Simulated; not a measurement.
**NaLi: geometry and frequencies**

Wanted for NaLi: geometry and frequencies.

Program: an electronic-structure code. Level of theory: the levels named in each step. These are calculated values, not measurements.

20 further runs of the same task are left out: 20 for a known fault of the program.

## (1) The structure to begin with

Bond lengths: Li1–Na2 2.928 Å.

As a file:

```xyz
2

Li    0.0000    0.0000   -0.1961
Na    0.0000    0.0000    2.7318
```

## (2) Relaxation, B2PLYP/def2-TZVPP

File input.yaml:

```yaml
crystal:
  periodic: [false, false, false]
  atoms:
    - { symbol: Li, position_ang: [0.0, 0.0, -0.19610215] }
    - { symbol: Na, position_ang: [0.0, 0.0, 2.73178215] }
basis:
  gaussian: { orbitals: def2-TZVPP }
hamiltonian:
  xc: { name: B2PLYP }
relax:
  f_tol: 0.002
  max_steps: 150
```

On the command line:

```sh
> dft run input.yaml --threads 1 --pin off --max-ram 2560MiB --backend cpu --events-out ev --progress --plain --runs-dir out
```

The runs that follow: Frequencies, B2PLYP/def2-TZVPP.

**Question.** What will these runs give? Wanted: Li1–Na2 at B2PLYP/def2-TZVPP; frequencies at B2PLYP/def2-TZVPP.

As calculated:

| quantity | value |
| --- | --- |
| Li1–Na2 at B2PLYP/def2-TZVPP | 2.903 Å |
| frequencies at B2PLYP/def2-TZVPP | 254 cm⁻¹ |

**Reading.** Measured dipole moment of LiNa: 0.47 D (Liu, Meijer, Perez-Rios, Phys. Chem. Chem. Phys. 22 (2020) 24191). This calculation gives 0.15 D (-68.8 %). So large a miss can be the level of theory's own, or it may mean another phase, state or a wrong row. That is B2PLYP/def2-TZVPP. No mode is imaginary, so the geometry is a minimum.

**Sources of the measured values.**

LiNa, the free gas-phase molecule: measured properties

Q: How long is the bond?
A: A compiled Li–Na distance is 2.885 Å [7]. Another reference work gives rₑ = 2.81 Å for the X ¹Σ⁺ ground state [6], an old value that is too short beside the usual 2.89 Å. Its rotational constant, Bₑ = 0.396 cm⁻¹ [6], corresponds to the same short bond and is likewise doubtful; the usual value is near 0.376 cm⁻¹.

Q: What is the vibrational frequency?
A: The compiled spectroscopic ωₑ of the ground state is 257.0 cm⁻¹ [6]. This is already a harmonic constant, so it can be set beside a calculated harmonic frequency without an anharmonic correction.

Q: How strongly is the molecule bound?
A: Compiled energies for dissociation are 0.91 eV [2][3] and 86.6 ± 6.3 kJ/mol [4], which agree within the stated uncertainty. The 0.91 eV figure is an older one, slightly above the modern zero-kelvin value. Zero-point energy puts a zero-kelvin dissociation energy about 0.016 eV below the calculated well depth; at room temperature, to which the value in [2] refers, thermal terms of about 0.03 eV act the other way.

Q: What energy is needed to ionise it?
A: The compiled first ionisation energy is 5.05 ± 0.04 eV [1].

Q: What are its electric properties?
A: The compiled dipole moment is 0.463 D [5]. The average ground-state polarizability is 40 × 10⁻²⁴ cm³ [8], an old value better suited to a general check than to a fine test.

Sources

[1] a printed reference work, on gas-phase ionization energies and ion heats of formation
[2] a printed reference work, on covalent bonding in s-state diatomic molecules
[3] a printed reference work, on covalent bonding in simple diatomic molecules
[4] a printed reference work, on dissociation energies of small intermetallic molecules
[5] a printed reference work, on electric dipole moments of small molecules
[6] a printed reference work, on spectroscopic constants of diatomic molecules
[7] a printed reference work, on bond lengths in diatomic and molecular halides and metals
[8] a printed reference work, on average electric dipole polarizabilities of molecules

From Liu, Meijer, Perez-Rios, Phys. Chem. Chem. Phys. 22 (2020) 24191, for the gas of LiNa: dipole moment 0.47 D.

Wall times with 2 atoms in the input: B2PLYP/def2-TZVPP relaxation, 13 s; B2PLYP/def2-TZVPP vibrational analysis, 37 s. They ran on one thread of Arm Neoverse N1. This isn't a like-for-like benchmark. The hosts were shared with other jobs. The program was a development build.
